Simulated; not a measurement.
# TiO2 (Anatase) (101): surface energy and levels

This session takes TiO2 (Anatase) and sets out to cut the (101) surface, relax it and get its surface energy and levels.

Computed with an electronic-structure code (DFT PBEsol, scalar-relativistic, plane waves, PAW, unless a step's input says otherwise).

**What is known from experiment.**

**Q: What are the cell and the bond lengths?**

A: Anatase is tetragonal, space group I4₁/amd, with compiled cell edges a = 3.7842 Å and c = 9.5146 Å [6]. A compiled EXAFS result, taken at the Ti K edge, puts the six nearest oxygens at an average of 1.97 Å from titanium [7]; the shell in fact consists of four shorter and two slightly longer bonds. The handbook density of 3.84 g/cm³ [8] is a little over 1% below what this cell implies for stoichiometric TiO₂. The density therefore suits a rough check only.

**Q: Where does direct optical absorption set in?**

A: Ellipsometry at 20 K on an undoped single crystal shows a sharp peak at 3.79 eV for light polarized perpendicular to c, with an Urbach tail below it, and a broader feature at 4.61 eV [5]. For light polarized along c the peak is at 4.13 eV [5]. The 3.79 and 4.13 eV peaks stay in place in a crystal n-doped to 2 × 10¹⁹ cm⁻³ [5]. The source reports strongly bound excitons in anatase [5], so the 3.79 eV peak is not the direct quasiparticle gap, which lies higher by roughly 0.2 eV. The smallest gap is indirect and lies below the peak.

**Q: Where are the Raman lines?**

A: In a commercial powder with crystallites of about 200 nm, excited at 514.5 nm, the Eg modes are at 143.0 (at 298 K), 197.8 and 638.4 cm⁻¹, and the lower B1g mode is at 394.8 cm⁻¹, all at room temperature and within ±0.6 cm⁻¹ [2]. A single position, 516.1 cm⁻¹, is given for both A1g and the upper B1g mode [2], so it cannot test the splitting between them.

**Q: How do the infrared modes respond to strain?**

A: Single-crystal values quoted from earlier work put the two transverse Eu modes at 262.0 and 435 cm⁻¹, and the A2u mode at 367 cm⁻¹ [9]. Epitaxial films on (110) NdGaO₃, stretched in the plane and compressed along c, have lower Eu frequencies at room temperature. In a 20 nm film strained by 1.67% along a and 1.44% along b, the lower mode is at 242.7 or 244.6 cm⁻¹, depending on polarization, and the upper one at 425.8 or 424.9 cm⁻¹ [9]. In films of 80 and 100 nm, with strains of 0.8% or less, the lower mode lies between 252.8 and 257.3 cm⁻¹ [9]. The source regards the shifts in these two films as equal within error, and argues from the small Eu shifts that a dramatic softening of the A2u mode is unlikely [9].

**Q: What is its thermochemistry at room temperature?**

A: Compiled values give an enthalpy of formation from the elements of −224.6 kcal/mol at 298.15 K [1], a standard entropy of 49.9 J/(mol K) at 298 K [3] and a heat capacity Cp of 55.3 J/(mol K) at 298.15 K [4]. The enthalpy is too coarse a test for the energy difference between anatase and rutile, which is only a few kJ/mol.

Sources

[1] a printed reference work, on thermochemical properties of inorganic elements and compounds
[2] "Contactless Temperature Sensing at the Microscale Based on Titanium Dioxide Raman Thermometry" (2021, doi:10.3390/bios11040102)
[3] a printed reference work, on thermochemistry of titanium hydride, halides, oxides, carbide, nitride
[4] a printed reference work, on heat capacities of inorganic compounds
[5] "Strongly bound excitons in anatase TiO2 single crystals and nanoparticles" (2016, arXiv:1601.01244)
[6] a printed reference work, on octahedral connectivity and titanium dioxide polymorph structures
[7] a printed reference work, on structure of silica sonogels and aerogels
[8] a printed reference work, on physical properties and thermochemistry of common oxides
[9] "No clear evidence of ferroelectric order in tensile-strained anatase-TiO2 thin films grown on (110) NdGaO3 substrates" (2016, arXiv:1602.02571)

The runs below aren't set against these values.

## Step 1: The system as given

Symmetry: I4_1/amd, No. 141, tetragonal system. The conventional cell has a = 3.770 Å, b = 3.770 Å, c = 9.552 Å, α = 90.00°, β = 90.00°, γ = 90.00°. Around Ti (site symmetry -4m2) lie 6 O at 1.93 to 1.98 Å. O (site symmetry 2mm) is surrounded by 3 Ti at 1.93 to 1.98 Å.

As a file:

```xyz
6
Lattice="-1.8849 1.8849 4.7759 1.8849 -1.8849 4.7759 1.8849 1.8849 -4.7759" Properties=species:S:1:pos:R:3 pbc="T T T"
Ti    0.0000    0.0000    0.0000
Ti    0.0000    1.8849    2.3879
O     0.0000    0.0000    1.9822
O     0.0000    1.8849    4.3702
O     0.0000    1.8849    0.4057
O     0.0000    0.0000    7.5695
```

This cell was relaxed beforehand with the same method: volume 11.31 Å³/atom, gap on the mesh 2.12 eV.

## Step 2: The (101) slab

Planes are indexed in the bulk's conventional cell (I4_1/amd (No. 141)), a = 3.770 Å, b = 3.770 Å, c = 9.552 Å, α = 90.00°, β = 90.00°, γ = 90.00°.

The slab is a (101) slab, 5.8 Å thick as cut, with 15 Å of vacuum; its outer planes are O (top) and O (bottom).

The slab as cut. Its planes from the bottom up:

```tsv
plane	atoms per cell	height over the lowest (Å)
1	O	0.00
2	TiO	0.80
3	TiO	1.53
4	O	2.33
5	O	3.51
6	TiO	4.31
7	TiO	5.04
8	O	5.84
```

## Step 3: The slab as cut, atoms at the bulk's places

The cell repeats along c, and a dipole correction in the vacuum removes the field between the copies.

The input, input.yaml:

```yaml
crystal:
  lattice:
    - [3.7697832583, 0.0, 0.0]
    - [-1.8848916291, 5.1343662474, 0.0]
    - [0.0, 0.0, 20.838621806]
  atoms:
    - { symbol: O, position: [0.3143305432, 0.6286610863, 0.3599086384] }
    - { symbol: Ti, position: [0.1347718165, 0.269543633, 0.3948297916] }
    - { symbol: O, position: [0.5980234973, 0.1960469946, 0.4019767218] }
    - { symbol: O, position: [0.9552130898, 0.9104261796, 0.4297509448] }
    - { symbol: Ti, position: [0.4184647706, 0.8369295412, 0.4368978749] }
    - { symbol: O, position: [0.2389060439, 0.4778120879, 0.4718190281] }
    - { symbol: O, position: [0.4491023596, 0.8982047193, 0.5281809719] }
    - { symbol: Ti, position: [0.269543633, 0.5390872659, 0.5631021251] }
    - { symbol: O, position: [0.7327953138, 0.4655906275, 0.5702490552] }
    - { symbol: O, position: [0.0899849063, 0.1799698126, 0.5980232782] }
    - { symbol: Ti, position: [0.5532365871, 0.1064731742, 0.6051702084] }
    - { symbol: O, position: [0.3736778604, 0.7473557208, 0.6400913616] }
basis:
  ecutwfc: 420
kpoints:
  mp_grid: { grid: [8, 5, 1] }
hamiltonian:
  xc: pbesol
scf:
  occupations: { method: gaussian, width: 0.05 }
output:
  forces: true
  stress: true
  eigenvalues: true
  write_density: true
  write_potential: true
  elf: true
  volumetric_format: npy
efield:
  axis: 3
  dipole_correction: true
```

Run with:

```sh
$ dft run input.yaml --threads 1 --pin off --max-ram 2560MiB --backend cpu --events-out ev --progress --plain --runs-dir out
```

Log:

```text
Warning: crystal.symmetry: narrowed to the stabiliser of the k-point mesh — unitary ops 2 → 1; excluded 1 operation that carries a point of the 8×5×1 mesh (shift [0, 0, 0]) off the mesh (the run samples exactly the mesh kpoints.mp_grid names, as under crystal.symmetry.detect: false, and its converged state has the mesh's symmetry, not the crystal's; ε∞, the Born charges and the force constants of a linear response (`dielectric:` by the response, `phonons.method: dfpt`) are averaged over those of the crystal's operations that the state keeps within a tolerance, where `mesh_tensors`, `unaveraged_element` or `gamma_mean_max_change_ev_ang2` stands beside them; a row that `dielectric.field_direction` solves alone is averaged likewise, with nothing beside; a Γ-centred mesh of equal divisions is mapped onto itself by every operation and keeps the whole group, as does a half-shifted one under kpoints.further_shifts: images)
Warning: RAYON_NUM_THREADS=1 ignored (pool sized by the plan → 1); use --threads N
Engine: dft, x86_64-unknown-linux-gnu
Pseudopotentials: kind: paw
Pseudopotential: O, paw, valence charge 6, recommended cutoff 420 eV (normal), O.paw
Pseudopotential: Ti, paw, valence charge 12, recommended cutoff 420 eV (normal), Ti.paw
Functional definition: PBEsol
  exchange = pbesol_x
  correlation = pbesol_c
Crystal: 12 atoms, lattice volume = 403.341 Å³
Basis set: ecut = 420 eV, 7871 PW (Γ), exchange–correlation on 54×80×288 points (8 copies of the dense FFT grid, shifted against one another)
Bands: 60, of which v1, the nominal top of the filled ones, is band 48 counted from 1 (47 counted from 0)
Symmetry: 1 space group operations
k-points: 21 of 40 (time reversal used)
Non-local potential: O, projectors of the file, l = 0: 2, l = 1: 2, l = 2: 1
Non-local potential: Ti, projectors of the file, l = 0: 3, l = 1: 2, l = 2: 3, l = 3: 1
PAW form: soft (Blöchl's): semilocal exchange-correlation on the pseudo side does not see the compensation charge
PAW frozen core: O, regenerated for the run's functional, and the local potential with it (the file was generated under x = pbe(κ = 0.804, μ = 0.2195149727645171), c = pbe(β = 0.06672455060314922))
PAW frozen core: Ti, regenerated for the run's functional, and the local potential with it (the file was generated under x = pbe(κ = 0.804, μ = 0.2195149727645171), c = pbe(β = 0.06672455060314922))
PAW one-centre angular grid: O, 110 points (default); XC on 64 Gauss nodes
PAW one-centre angular grid: Ti, 590 points (default); XC on 64 Gauss nodes
Initial density: superposition of atomic densities (neutral atoms: chi_scale 0, normalization atom), corrected by the library's trained network
Initial wavefunctions: pseudopotential atomic-orbital guess
Functional: x = pbesol(κ = 0.804, μ = 0.12345679012345678), c = pbesol(β = 0.046)
SCF iter   1: F=—  HF=-14396.372225 eV  |F-HF|=—  |Δ(HF+E_count)|=         —  Δρ=9.97e-3  dr2=3.69e-1  ethr=1.77e-3  p=-0.000 e·Å  D=-1.29e-11 V/Å  ΔV_dip=0.00 eV  dr2_dipole=1.08e-10  V_vac-E_F(+/−)=5.70/5.70 eV  ⟨swp⟩=7.0  Hψ=5408  notcnv=0
efield: sawtooth ramp at fractional position 0.9500 (placed from the atoms, in the widest stretch of the axis that holds none; the zero of the levels goes with the place), width 0.1000; the density the first Hamiltonian is built on has a dipole p = -0.000 e·Å; the dipole correction subtracts the counter field D = -1.29e-11 V/Å, which shifts the + side's vacuum level by +0.00 eV against the − side's; the planar-averaged density in the ramp window peaks in size at 4.2e-6 e/Å³
preconditioner: auto → Resta (q_TF=auto, 2.148 Å⁻¹)  ε∞=3.6  [insulator: Δε(μ)=1.768 eV  Ē_g=9.185 eV  σ=0.050 eV  W_gap=1.00  n_scr=72 (ndim 8)  ℏωp=14.8 eV  f_vac=0.628  D(μ)=0.00/eV (n_scr^D=0)  ε∞_Penn≈3.6  vacuum switching on, ρ_ref=6.1e-3 e/Å³]
SCF iter   2: F=—  HF=-14396.360490 eV  |F-HF|=—  |Δ(HF+E_count)|=   1.17e-2  Δρ=8.91e-3  dr2=3.49e-1  ethr=3.84e-4  p=-0.000 e·Å  D=-1.83e-6 V/Å  ΔV_dip=0.00 eV  dr2_dipole=3.18e-12  V_vac-E_F(+/−)=5.76/5.76 eV  ⟨swp⟩=2.0  Hψ=2144  notcnv=0  defer=115
SCF iter   3: F=—  HF=-14396.308790 eV  |F-HF|=—  |Δ(HF+E_count)|=   5.17e-2  Δρ=1.89e-3  dr2=1.13e-2  ethr=3.63e-4  p=-0.000 e·Å  D=-1.82e-6 V/Å  ΔV_dip=0.00 eV  dr2_dipole=6.46e-11  V_vac-E_F(+/−)=5.77/5.77 eV  ⟨swp⟩=2.1  Hψ=1831  notcnv=0  defer=115
SCF iter   4: F=—  HF=-14396.308343 eV  |F-HF|=—  |Δ(HF+E_count)|=   4.47e-4  Δρ=7.79e-4  dr2=2.40e-3  ethr=1.17e-5  p=-0.000 e·Å  D=-9.75e-7 V/Å  ΔV_dip=0.00 eV  dr2_dipole=2.66e-11  V_vac-E_F(+/−)=5.78/5.78 eV  ⟨swp⟩=2.0  Hψ=2078  notcnv=0  defer=115
SCF iter   5: F=—  HF=-14396.308399 eV  |F-HF|=—  |Δ(HF+E_count)|=   5.60e-5  Δρ=2.96e-4  dr2=3.13e-4  ethr=2.50e-6  p=-0.000 e·Å  D=-5.40e-7 V/Å  ΔV_dip=0.00 eV  dr2_dipole=4.07e-12  V_vac-E_F(+/−)=5.79/5.79 eV  ⟨swp⟩=2.0  Hψ=1643  notcnv=0  defer=115
SCF iter   6: F=—  HF=-14396.308605 eV  |F-HF|=—  |Δ(HF+E_count)|=   2.06e-4  Δρ=1.43e-4  dr2=8.58e-5  ethr=3.26e-7  p=-0.000 e·Å  D=-4.61e-7 V/Å  ΔV_dip=0.00 eV  dr2_dipole=6.32e-13  V_vac-E_F(+/−)=5.78/5.78 eV  ⟨swp⟩=2.0  Hψ=1687  notcnv=0  defer=115
SCF iter   7: F=—  HF=-14396.308759 eV  |F-HF|=—  |Δ(HF+E_count)|=   1.54e-4  Δρ=5.23e-5  dr2=1.22e-5  ethr=8.94e-8  p=-0.000 e·Å  D=-5.40e-7 V/Å  ΔV_dip=0.00 eV  dr2_dipole=1.06e-11  V_vac-E_F(+/−)=5.78/5.78 eV  ⟨swp⟩=2.0  Hψ=1741  notcnv=0  defer=115
SCF iter   8: F=—  HF=-14396.308767 eV  |F-HF|=—  |Δ(HF+E_count)|=   7.74e-6  Δρ=3.56e-5  dr2=7.69e-6  ethr=1.27e-8  p=0.000 e·Å  D=5.92e-7 V/Å  ΔV_dip=-0.00 eV  dr2_dipole=6.40e-11  V_vac-E_F(+/−)=5.77/5.77 eV  ⟨swp⟩=2.0  Hψ=1691  notcnv=0  defer=115
SCF iter   9: F=—  HF=-14396.308767 eV  |F-HF|=—  |Δ(HF+E_count)|=   9.94e-8  Δρ=2.20e-5  dr2=2.70e-6  ethr=8.01e-9  p=-0.000 e·Å  D=-1.02e-6 V/Å  ΔV_dip=0.00 eV  dr2_dipole=2.66e-10  V_vac-E_F(+/−)=5.77/5.77 eV  ⟨swp⟩=2.0  Hψ=1608  notcnv=0  defer=115
SCF iter  10: F=-14396.308766 eV  HF=-14396.308766 eV  |F-HF|=6.39e-8  |Δ(HF+E_count)|=   3.13e-7  Δρ=3.77e-6  dr2=6.45e-8  ethr=1.04e-10  p=0.000 e·Å  D=4.22e-7 V/Å  ΔV_dip=-0.00 eV  dr2_dipole=3.89e-11  V_vac-E_F(+/−)=5.77/5.77 eV  ⟨swp⟩=15.2  Hψ=10267  notcnv=0
SCF 1 converged in 10 iterations: F = -14396.308766 eV  dr2 = 6.45e-8
WARN: The output density's exchange-correlation potential varies sharply where the density is thin. Do not read a vacuum level from v_tot or v_xc, or from such a field of the output density. On a cell that repeats whose density bears no net charge and no dipole along the vacuum's axis use v_es (v_loc + v_h of the components); under efield.dipole_correction with no amplitude use v_es + v_field, which holds any external_charges[].barrier, or the levels of the report's work_function block, which leave it out; under a non-zero efield.amplitude the vacuum is tilted and has no level; on a cell that repeats and bears such a dipole with no correction it is tilted too, and efield.dipole_correction with no amplitude gives each side of its ramp a level where efield: is served; in a cell that repeats whose density bears a net charge (total_charge, or a fill off its count) it is curved and has none; of a slab under crystal.periodic whose density bears no net charge use v_es, which has a level on each side, short of where the two are joined; of another it falls or rises all the way out and has none; of a slab beside external_charges read slab_vacuum_level instead, which it has where they leave it neutral. The grid or the basis barely resolves most such structure, and the values can differ between equally converged runs; as a rule a tighter scf.convergence.dr2_threshold does not remove it. Where the density itself ripples (under the LDA too) a higher basis.ecutwfc lessens it. The files hold the spikes' plane waves up to the density's cutoff. Files: v_tot_of_output_density and the like, and their columns of v_z.tsv (output.write_potential); v_xc_of_output_density and the like, and their columns of v_comp_z.tsv (output.write_potential_components). Measured: with its Gaussian average of σ = 0.25 Å subtracted twice, the exchange-correlation potential is over 0.1 eV at 240 of the grid points where the equally averaged density (valence and model cores) is under 1e-3 e/Å³, and 0.205 eV at the most among them, at an averaged density of 1.2e-6 e/Å³. The input density's (outcome.potential() and, of a run that writes arrays, v_tot and v_xc) is over 0.1 eV, so measured, at 138 points of its own thin density, 0.153 eV at the most. See output.write_potential in the manual, Limitations
SCF converged after 10 iterations
Free energy (F): -14396.308766 eV
Harris-Foulkes:  -14396.308766 eV  (|F-HF|=6.39e-8)
Internal energy: -14396.308766 eV  (E = F + TS)
E sigma→0 (E₀):  -14396.308766 eV
Fermi energy:    -0.958908 eV
Dipole field:    D = -0.000005 V/Å  (p = -0.000012 e·Å, saw-weighted, corrected)
Work function:   Φ+ = 5.7731 eV   Φ− = 5.7730 eV
Levels:          The Fermi level and band energies are counted from a zero that moves with the ramp; work functions are not
--- Per-component energies (eV) ---
  E_band       = -1795.607753
  E_kinetic    = 2478.297812
  E_local      = -76575.166965  (includes V_loc(G=0)·N_el)
  E_nonlocal   = 403.092700
  E_hartree    = 37040.881549
  E_xc         = -969.398233
  E_vxc        = -1233.429145  (∫ρ·V_xc dr)
  E_paw        = -5297.439106  (= ΣΔE_a)
  E_vpaw       = -950.140896  (= ΣTr[D̂ρ^β])
  E_aug_tail   = 0.019933  (compensation charges beyond the density's cutoff)
  E_efield     = 0.000000  (sawtooth field / dipole correction)
  E_vefield    = 0.000000  (∫n·V_field dr)
  E_ewald      = 28522.563702
  E_core_change = 0.839841  (= ΣΔE_core)
  E_smearing   = -0.000000  (= −TS)
  E_closure    = -0.000000  (closes the sum)
  Σ components = -14396.308766   (vs F -14396.308766, Δ=0.00e0)
--- Forces (eV/Å), atoms counted from 1 ---
  atom   1  O      0.00000673    -1.83048063     1.14243722
  atom   2  Ti     0.00000485     3.89581090     1.76912684
  atom   3  O      0.00000284     0.29717836    -1.07992224
  atom   4  O     -0.00000495     0.39669692    -0.13149863
  atom   5  Ti    -0.00001044    -1.60818631    -1.96008633
  atom   6  O     -0.00000719    -1.02483580    -0.69381730
  atom   7  O      0.00000707     1.02482923     0.69381693
  atom   8  Ti     0.00001063     1.60818851     1.96008550
  atom   9  O      0.00000451    -0.39669333     0.13150135
  atom  10  O     -0.00000386    -0.29717777     1.07992546
  atom  11  Ti    -0.00000426    -3.89580241    -1.76913224
  atom  12  O     -0.00000622     1.83046648    -1.14242988
  max |Σ_I F_I| component: 6.68e-6 eV/Å
--- Stress (GPa, compression-positive) ---
       -0.148323      -0.000163      -0.000011
       -0.000163      -5.292072      -1.323156
       -0.000011      -1.323156      -1.453458
  P = ⅓ Tr σ = -2.2980 GPa (-22.980 kbar)
--- Band table (eV; the first three rows and the last of 21) ---
  k-point 0: bands = ["-58.4416", "-58.4415", "-57.8851", "-57.8690", "-34.9294", "-34.9276", "-34.7913", "-34.7910", "-34.7620", "-34.7549", "-34.4095", "-34.2697", "-34.2569", "-34.2453", "-34.1986", "-34.1832", "-19.6015", "-19.3577", "-18.6224", "-18.6088", "-18.5000", "-18.2852", "-17.0771", "-17.0092", "-6.5148", "-6.0781", "-6.0689", "-6.0142", "-5.9377", "-5.7005", "-5.6218", "-4.7117", "-4.6116", "-4.3137", "-4.2726", "-4.0860", "-3.9616", "-3.9418", "-3.6287", "-3.3620", "-3.1016", "-3.0636", "-2.7889", "-2.7820", "-2.5602", "-2.3330", "-2.1660", "-2.1617", "-0.0043", "0.4660", "0.8943", "0.9639", "1.0572", "1.4809", "1.5097", "1.5406", "1.8841", "1.9389", "2.2418", "2.2427"]
  k-point 1: bands = ["-58.4413", "-58.4412", "-57.8854", "-57.8693", "-34.9289", "-34.9252", "-34.7921", "-34.7917", "-34.7503", "-34.7432", "-34.4161", "-34.2688", "-34.2626", "-34.2562", "-34.2014", "-34.1852", "-19.5283", "-19.3227", "-18.6773", "-18.5955", "-18.5116", "-18.3237", "-17.0999", "-17.0205", "-6.4800", "-6.0716", "-6.0609", "-6.0054", "-5.9883", "-5.7271", "-5.4588", "-4.9435", "-4.7222", "-4.4250", "-4.3061", "-3.9200", "-3.8106", "-3.6780", "-3.5678", "-3.3396", "-3.1146", "-3.0865", "-2.9323", "-2.7784", "-2.5616", "-2.4457", "-2.2132", "-2.1678", "0.0462", "0.4395", "0.9001", "0.9861", "1.1062", "1.4058", "1.4129", "1.6170", "1.8054", "1.9673", "2.2234", "2.2604"]
  k-point 2: bands = ["-58.4408", "-58.4408", "-57.8860", "-57.8698", "-34.9268", "-34.9224", "-34.7934", "-34.7928", "-34.7300", "-34.7229", "-34.4271", "-34.2923", "-34.2673", "-34.2550", "-34.2077", "-34.1875", "-19.3647", "-19.2751", "-18.7993", "-18.5781", "-18.5210", "-18.3935", "-17.1371", "-17.0392", "-6.3976", "-6.1471", "-6.0267", "-5.9957", "-5.9264", "-5.6926", "-5.4893", "-5.2167", "-4.6483", "-4.3589", "-4.2952", "-3.8945", "-3.7935", "-3.6256", "-3.5009", "-3.2035", "-3.1348", "-3.1141", "-3.0297", "-2.7784", "-2.5623", "-2.5400", "-2.2267", "-2.1787", "0.1684", "0.3349", "0.9282", "0.9840", "1.2171", "1.2746", "1.3785", "1.6066", "1.7560", "1.9196", "2.1342", "2.3069"]
  k-point 20: bands = ["-58.4385", "-58.4384", "-57.8837", "-57.8676", "-34.9296", "-34.9276", "-34.8983", "-34.8973", "-34.7441", "-34.7430", "-34.4166", "-34.3343", "-34.3214", "-34.2620", "-34.1907", "-34.1890", "-18.9117", "-18.5343", "-18.3342", "-18.3105", "-18.1619", "-18.1485", "-17.0741", "-16.9850", "-6.7760", "-6.6806", "-6.4757", "-6.4398", "-6.3502", "-6.0596", "-5.8944", "-5.5933", "-5.4095", "-5.1419", "-4.9973", "-4.7718", "-4.6855", "-4.5990", "-4.4331", "-4.0059", "-3.5557", "-3.4162", "-2.9424", "-2.8442", "-2.4871", "-2.1907", "-2.0710", "-1.9471", "0.7734", "0.9280", "1.1701", "1.2598", "1.4538", "1.5286", "1.5860", "1.6920", "1.9141", "2.0384", "2.5244", "2.6218"]
```

Wall time 73 s (1 thread of Intel Xeon at 2.70GHz, shared host); peak memory 0.74 GiB.

From the log: gap on the mesh 1.91 eV; ionisation potential 6.73 eV; electron affinity 4.82 eV.

The maps below are laid out on this run's own conventional cell (a, b, c = 10.269, 3.770, 20.839 Å).

Density in a lattice plane of the grid's cell (edges 10.27 and 20.84 Å, at 0.000 of the third edge), which holds O and Ti.

Ten even steps from '0' (0.00 e/Å³) to '9' (8.57 e/Å³):
```
000000000000
000000000000
000000000000
000000000000
000000000000
000000000000
000043000000
081100490100
000922100400
000201000000
200409000002
158001071001
000160000000
000000000000
000000000000
000000000000
000000000000
000000000000
000000000000
000000000000
```
Columns run along the first of these edges and rows up along the second, over one cell in 12 and 20 even steps from the bottom left corner. Atoms in the plane (fractional): O at (0.31, 0.36), Ti at (0.13, 0.39), O at (0.60, 0.40), O at (0.96, 0.43), Ti at (0.42, 0.44), O at (0.24, 0.47), O at (0.45, 0.53), Ti at (0.27, 0.56), O at (0.73, 0.57), O at (0.09, 0.60), Ti at (0.55, 0.61), O at (0.37, 0.64).

ELF in the same plane.

Ten even steps from '0' (0.00) to '9' (0.84):
```
000000000000
000000000000
000000000000
000000000000
000000000000
000055200000
173399130000
848445745930
171459909950
008919900000
906823263029
974264359019
021976173000
001452000000
000000000000
000000000000
000000000000
000000000000
000000000000
000000000000
```
Columns run along the first of these edges and rows up along the second, over one cell in 12 and 20 even steps from the bottom left corner. Atoms in the plane (fractional): O at (0.31, 0.36), Ti at (0.13, 0.39), O at (0.60, 0.40), O at (0.96, 0.43), Ti at (0.42, 0.44), O at (0.24, 0.47), O at (0.45, 0.53), Ti at (0.27, 0.56), O at (0.73, 0.57), O at (0.09, 0.60), Ti at (0.55, 0.61), O at (0.37, 0.64).

Both are smooth fields of the valence electrons: close to the nuclei they are not physical.

Outside the cores ELF peaks at 0.85 beside O, off the lines to its neighbours, 0.6 Å from O; 0.85 in the shell around O, 0.6 Å from O; 0.84 on the O–Ti line, 0.7 Å from O.

[end of part 1 of 2]
